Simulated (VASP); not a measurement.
# CdTe (F-43m) in VASP: notebook

The runs below take CdTe through single point, with LDA, PBEsol.

All numbers are computed with VASP 6.6.1; they aren't measurements. Logs are shortened: lines on timing, memory, paths and dates and some standing lists are left out, and cuts for length are marked.

**Measured values to compare with.**

A printed reference work, data compilation reports, for a bulk crystal of CdTe at 0 K: band gap 1.607 eV.

The results are compared with them further down.

## Step 1: The cell of the first run

The structure is cubic, space group F-43m (No. 216). The conventional cell has a = 6.410 Å, b = 6.410 Å, c = 6.410 Å, α = 90.00°, β = 90.00°, γ = 90.00°. Within 3.7 Å of Cd (site symmetry -43m) lie 4 Te at 2.78 Å. Within 3.7 Å of Te (site symmetry -43m) lie 4 Cd at 2.78 Å.

## Step 2: Single point, LDA

File INCAR:

```
SYSTEM = CdTe
PREC     = Accurate       ! precision mode
ENCUT    = 520            ! plane-wave cutoff, eV
EDIFF    = 1E-7           ! SCF threshold, eV
ISMEAR   = 0              ! smearing method
SIGMA    = 0.01           ! smearing width, eV
LREAL    = .FALSE.        ! projectors in reciprocal space
LASPH    = .TRUE.         ! aspherical terms in the spheres
NELM     = 100            ! most SCF steps
ALGO     = Normal         ! electronic algorithm
ISIF     = 2              ! what is computed and relaxed
LWAVE    = .FALSE.        ! write WAVECAR
LCHARG   = .TRUE.         ! write CHGCAR
LELF     = .TRUE.         ! ELF
LVHAR    = .TRUE.       
NBANDS   = 16             ! bands
LUSENCCL = .FALSE.
```

File KPOINTS:

```
Automatic mesh
0
G
  6 6 6
  0 0 0
```

File POSCAR:

```
CdTe
1.0
    0.0000000000      3.2050000000      3.2050000000
    3.2050000000      0.0000000000      3.2050000000
    3.2050000000      3.2050000000      0.0000000000
Cd Te
1 1
Direct
    0.0000000000      0.0000000000      0.0000000000
    0.2500000000      0.2500000000      0.2500000000
```

Potentials or basis: VASP PAW LDA potentials, release 64 (Cd, Te).

Launch:

```console
$ cat potpaw_LDA.64/Cd/POTCAR potpaw_LDA.64/Te/POTCAR > POTCAR
$ mpirun -np 1 vasp_std > vasp.out
```

OUTCAR:

```text
SYSTEM = CdTe
   PREC = Accurate
   ENCUT = 520
   EDIFF = 1E-7
   ISMEAR = 0
   LREAL = .FALSE.
   LASPH = .TRUE.
   NELM = 100
   ISIF = 2

 ion  position               nearest neighbor table
   1  0.000  0.000  0.000-   2 2.78   2 2.78   2 2.78   2 2.78
   2  0.250  0.250  0.250-   1 2.78   1 2.78   1 2.78   1 2.78

  LATTYP: Found a face centered cubic cell.
 ALAT       =     6.4100000000

  Lattice vectors:

 A1 = (   0.0000000000,   3.2050000000,   3.2050000000)
 A2 = (   3.2050000000,   0.0000000000,   3.2050000000)
 A3 = (   3.2050000000,   3.2050000000,   0.0000000000)

Analysis of symmetry for initial positions (statically):
=====================================================================
 Subroutine PRICEL returns:
 Original cell was already a primitive cell.

 Routine SETGRP: Setting up the symmetry group for a
 face centered cubic supercell.

 Subroutine GETGRP returns: Found 24 space group operations
 (whereof 24 operations were pure point group operations)
 out of a pool of 48 trial point group operations.

The static configuration has the point symmetry T_d .

Analysis of symmetry for dynamics (positions and initial velocities):
=====================================================================
 Subroutine PRICEL returns:
 Original cell was already a primitive cell.

 Routine SETGRP: Setting up the symmetry group for a
 face centered cubic supercell.

 Subroutine GETGRP returns: Found 24 space group operations
 (whereof 24 operations were pure point group operations)
 out of a pool of 48 trial point group operations.

The dynamic configuration has the point symmetry T_d .

 Subroutine INISYM returns: Found 24 space group operations
 (whereof 24 operations are pure point group operations),
 and found     1 'primitive' translations

----------------------------------------------------------------------------------------

                                     Primitive cell

  volume of cell :      65.8437

  direct lattice vectors                    reciprocal lattice vectors
     0.000000000  3.205000000  3.205000000    -0.156006240  0.156006240  0.156006240
     3.205000000  0.000000000  3.205000000     0.156006240 -0.156006240  0.156006240
     3.205000000  3.205000000  0.000000000     0.156006240  0.156006240 -0.156006240

  length of vectors
     4.532554467  4.532554467  4.532554467     0.270210734  0.270210734  0.270210734

  position of ions in fractional coordinates (direct lattice)
     0.000000000  0.000000000  0.000000000
     0.250000000  0.250000000  0.250000000

  ion indices of the primitive-cell ions
   primitive index   ion index
                 1           1
                 2           2

----------------------------------------------------------------------------------------

 KPOINTS: Automatic mesh

Automatic generation of k-mesh.
 Grid dimensions read from file:
 generate k-points for:    6    6    6

 Generating k-lattice:

  Cartesian coordinates                     Fractional coordinates (reciprocal lattice)
    -0.026001040  0.026001040  0.026001040     0.166666667  0.000000000  0.000000000
     0.026001040 -0.026001040  0.026001040     0.000000000  0.166666667  0.000000000
     0.026001040  0.026001040 -0.026001040     0.000000000  0.000000000  0.166666667

  Length of vectors
     0.045035122  0.045035122  0.045035122

  Shift w.r.t. Gamma in fractional coordinates (k-lattice)
     0.000000000  0.000000000  0.000000000

 Subroutine IBZKPT returns following result:
 ===========================================

 Found     16 irreducible k-points:

 Following reciprocal coordinates:
            Coordinates               Weight
  0.000000  0.000000  0.000000      1.000000
  0.166667  0.000000  0.000000      8.000000
  0.333333  0.000000  0.000000      8.000000
  0.500000  0.000000  0.000000      4.000000
  0.166667  0.166667  0.000000      6.000000
  0.333333  0.166667  0.000000     24.000000
[... 8 lines left out ...]
 -0.333333  0.333333  0.166667     24.000000
 -0.333333  0.500000  0.166667     12.000000
   k-points           NKPTS =     16   k-points in BZ     NKDIM =     16   number of bands    NBANDS=     16
   number of dos      NEDOS =    301   number of ions     NIONS =      2
   total plane-waves  NPLWV =  46656
   dimension x,y,z NGX =    36 NGY =   36 NGZ =   36
   dimension x,y,z NGXF=    72 NGYF=   72 NGZF=   72
   ions per type =               1   1
   NGX,Y,Z   is equivalent  to a cutoff of  13.20, 13.20, 13.20 a.u.
   NGXF,Y,Z  is equivalent  to a cutoff of  26.41, 26.41, 26.41 a.u.
 SYSTEM =  CdTe
   PREC   = accura    normal or accurate (medium, high low for compatibility)
   ISTART =      0    job   : 0-new  1-cont  2-samecut
   ICHARG =      2    charge: 1-file 2-atom 10-const
   ISPIN  =      1    spin polarized calculation?
   LNONCOLLINEAR =      F non collinear calculations
   LSORBIT =      F    spin-orbit coupling
   LASPH  =      T    aspherical Exc in radial PAW
   ENCUT  =  520.0 eV  38.22 Ry    6.18 a.u.   8.43  8.43  8.43*2*pi/ulx,y,z
   NELM   =    100;   NELMIN=  2; NELMDL= -5     # of ELM steps
   EDIFF  = 0.1E-06   stopping-criterion for ELM
   LREAL  =      F    real-space projection
   EDIFFG = 0.1E-05   stopping-criterion for IOM
   NSW    =      0    number of steps for IOM
   IBRION =     -1    ionic relax: 0-MD 1-quasi-New 2-CG
   NFREE  =      0    steps in history (QN), initial steepest desc. (CG)
   ISIF   =      2    stress and relaxation
   ISYM   =      2    0-nonsym 1-usesym 2-fastsym
   POTIM  = 0.5000    time-step for ionic-motion
   TEBEG  =    0.0;   TEEND  =   0.0 temperature during run
   PSTRESS=    0.0 pullay stress
   NELECT =      18.0000    total number of electrons
   NUPDOWN=      -1.0000    fix difference up-down
   EMIN   =  10.00;   EMAX   =-10.00  energy-range for DOS
   EFERMI =   0.00;   METHOD = LEGACY
   ISMEAR =     0;   SIGMA  =   0.01  broadening in eV -4-tet -1-fermi 0-gaus
   EFERMI_NEDOS =   21; number of points for ismear=-14 and -15
   IALGO  =     38    algorithm
   IMIX   =      4    mixing-type and parameters
     AMIX     =   0.40;   BMIX     =  1.00
     AMIX_MAG =   1.60;   BMIX_MAG =  1.00
  volume/ion in A,a.u.               =      32.92       222.17
  Fermi-wavevector in a.u.,A,eV,Ry     =   1.062497  2.007828 15.359610  1.128899
  Thomas-Fermi vector in A             =   2.197950
   LORBIT       =      0    0 simple, 1 ext, 2 COOP (PROOUT), +10 PAW based schemes
   GGA     = CA    functional components
   LHFCALC =     F    Hartree Fock is set to
   AEXX    =    0.0000 exact exchange contribution
   IVDW    =     0    specifies the selected vdW correction
   LEPSILON=     F    determine dielectric tensor
   LRPA    =     F    only Hartree local field effects (RPA)
 non-spin polarized calculation
 Gauss-broadening in eV      SIGMA  =   0.01
  energy-cutoff  :      520.00
  volume of cell :       65.84
 maximum number of plane-waves:      1807
 NGX is ok and might be reduce to    36
   NGX = 17   NGY = 17   NGZ = 17

 number of electron      17.9999995 magnetization

 Free energy of the ion-electron system (eV)
  ---------------------------------------------------
  ext. energy  EPLUGINS =         0.00000000
  ---------------------------------------------------
  free energy    TOTEN  =        -6.04427535 eV

  energy without entropy =       -6.04427535  energy(sigma->0) =       -6.04427535

 E-fermi :   2.5771     XC(G=0):  -9.0887

 val. band max:        2.4701095368   @ k =   0.0000   0.0000   0.0000
 cond. band min:       3.1208336512   @ k =   0.0000   0.0000   0.0000
 fundamental gap:      0.6507241145
 Fermi energy:         2.5770693709

 k-point     1 :       0.0000    0.0000    0.0000
  band No.  band energies     occupation
      1      -8.9648      2.00000
      2      -5.9467      2.00000
      3      -5.9467      2.00000
      4      -5.9467      2.00000
      5      -5.6577      2.00000
      6      -5.6577      2.00000
[... 8 lines left out ...]
     15      11.8613      0.00000
     16      11.8613      0.00000

 k-point     2 :       0.1667    0.0000    0.0000
  band No.  band energies     occupation
      1      -8.8556      2.00000
      2      -5.9260      2.00000
      3      -5.9260      2.00000
      4      -5.8623      2.00000
      5      -5.6592      2.00000
      6      -5.6592      2.00000
[... 8 lines left out ...]
     15      10.8883      0.00000
     16      10.8883      0.00000

 k-point     3 :       0.3333    0.0000    0.0000
  band No.  band energies     occupation
      1      -8.6361      2.00000
      2      -5.8905      2.00000
      3      -5.8905      2.00000
      4      -5.6550      2.00000
      5      -5.6550      2.00000
      6      -5.5654      2.00000
[... 8 lines left out ...]
     15      11.3105      0.00000
     16      11.3105      0.00000

 k-point     4 :       0.5000    0.0000    0.0000
  band No.  band energies     occupation
      1      -8.5282      2.00000
      2      -5.8768      2.00000
      3      -5.8768      2.00000
      4      -5.6481      2.00000
      5      -5.6481      2.00000
      6      -5.2847      2.00000
[... 8 lines left out ...]
     15      12.7622      0.00000
     16      12.7622      0.00000

 k-point     5 :       0.1667    0.1667    0.0000
  band No.  band energies     occupation
      1      -8.8195      2.00000
      2      -5.9051      2.00000
      3      -5.9051      2.00000
      4      -5.8653      2.00000
      5      -5.6675      2.00000
      6      -5.6493      2.00000
[... 8 lines left out ...]
     15      11.5544      0.00000
     16      12.0987      0.00000

 k-point     6 :       0.3333    0.1667    0.0000
  band No.  band energies     occupation
      1      -8.6378      2.00000
      2      -5.8779      2.00000
      3      -5.8647      2.00000
      4      -5.7210      2.00000
      5      -5.6430      2.00000
      6      -5.5888      2.00000
[... 8 lines left out ...]
     15      12.1229      0.00000
     16      12.2211      0.00000
[... 115 lines left out ...]
 k-point    13 :       0.5000    0.5000    0.0000
  band No.  band energies     occupation
      1      -8.3952      2.00000
      2      -5.7815      2.00000
      3      -5.7640      2.00000
      4      -5.7640      2.00000
      5      -5.6242      2.00000
      6      -5.1372      2.00000
[... 8 lines left out ...]
     15      13.3012      0.00000
     16      14.0260      0.00000

 k-point    14 :       0.5000    0.3333    0.1667
  band No.  band energies     occupation
      1      -8.4973      2.00000
      2      -5.8410      2.00000
      3      -5.8333      2.00000
      4      -5.7067      2.00000
      5      -5.6444      2.00000
      6      -5.3304      2.00000
[... 8 lines left out ...]
     15      12.7272      0.00000
     16      13.9297      0.00000

 k-point    15 :      -0.3333    0.3333    0.1667
  band No.  band energies     occupation
      1      -8.4296      2.00000
      2      -5.8333      2.00000
      3      -5.8165      2.00000
      4      -5.6863      2.00000
      5      -5.6556      2.00000
      6      -5.1177      2.00000
[... 8 lines left out ...]
     15      12.9228      0.00000
     16      13.7050      0.00000

 k-point    16 :      -0.3333    0.5000    0.1667
  band No.  band energies     occupation
      1      -8.3966      2.00000
      2      -5.8038      2.00000
      3      -5.7995      2.00000
      4      -5.7124      2.00000
      5      -5.6446      2.00000
      6      -5.0646      2.00000
[... 8 lines left out ...]
     15      13.5703      0.00000
     16      13.8136      0.00000

------------------------ aborting loop because EDIFF is reached ----------------------------------------

  FORCE on cell =-STRESS in cart. coord.  units (eV):
  Direction    XX          YY          ZZ          XY          YZ          ZX
  --------------------------------------------------------------------------------------
  -------------------------------------------------------------------------------------
  Total        0.1055867      0.1055867      0.1055867     -0.0000000      0.0000000     -0.0000000
  in kB        2.5692469      2.5692469      2.5692469     -0.0000000      0.0000000     -0.0000000
  external PRESSURE =       2.5692469 kB  Pullay stress =       0.0000000 kB

 VOLUME and BASIS-vectors are now :
 -----------------------------------------------------------------------------
  energy-cutoff  :      520.00
  volume of cell :       65.84
      direct lattice vectors                 reciprocal lattice vectors
     0.000000000  3.205000000  3.205000000    -0.156006240  0.156006240  0.156006240
     3.205000000  0.000000000  3.205000000     0.156006240 -0.156006240  0.156006240
     3.205000000  3.205000000  0.000000000     0.156006240  0.156006240 -0.156006240

 POSITION                                       TOTAL-FORCE (eV/Angst)
 -----------------------------------------------------------------------------------
      0.00000      0.00000      0.00000         0.000000      0.000000      0.000000
      1.60250      1.60250      1.60250        -0.000000     -0.000000     -0.000000
 -----------------------------------------------------------------------------------
    total drift:                                0.000000      0.000000      0.000000

  FREE ENERGIE OF THE ION-ELECTRON SYSTEM (eV)
  ---------------------------------------------------
  free  energy   TOTEN  =        -6.0442753517 eV

  energy  without entropy=       -6.0442753517  energy(sigma->0) =       -6.04427535
```

It took 26 s on 1 × NVIDIA H100 80GB with 1 thread of AMD EPYC 7R13 (Zen 3), shared host; peak memory 1.2 GiB.

What came out:

```
Free energy            : -6.0443 eV
Pressure               : 0.3 GPa
Band gap on the k mesh : 0.65 eV, direct
```

Caveat: spin-orbit coupling is left out, which moves the levels of the heavy elements.

[end of part 1 of 2]
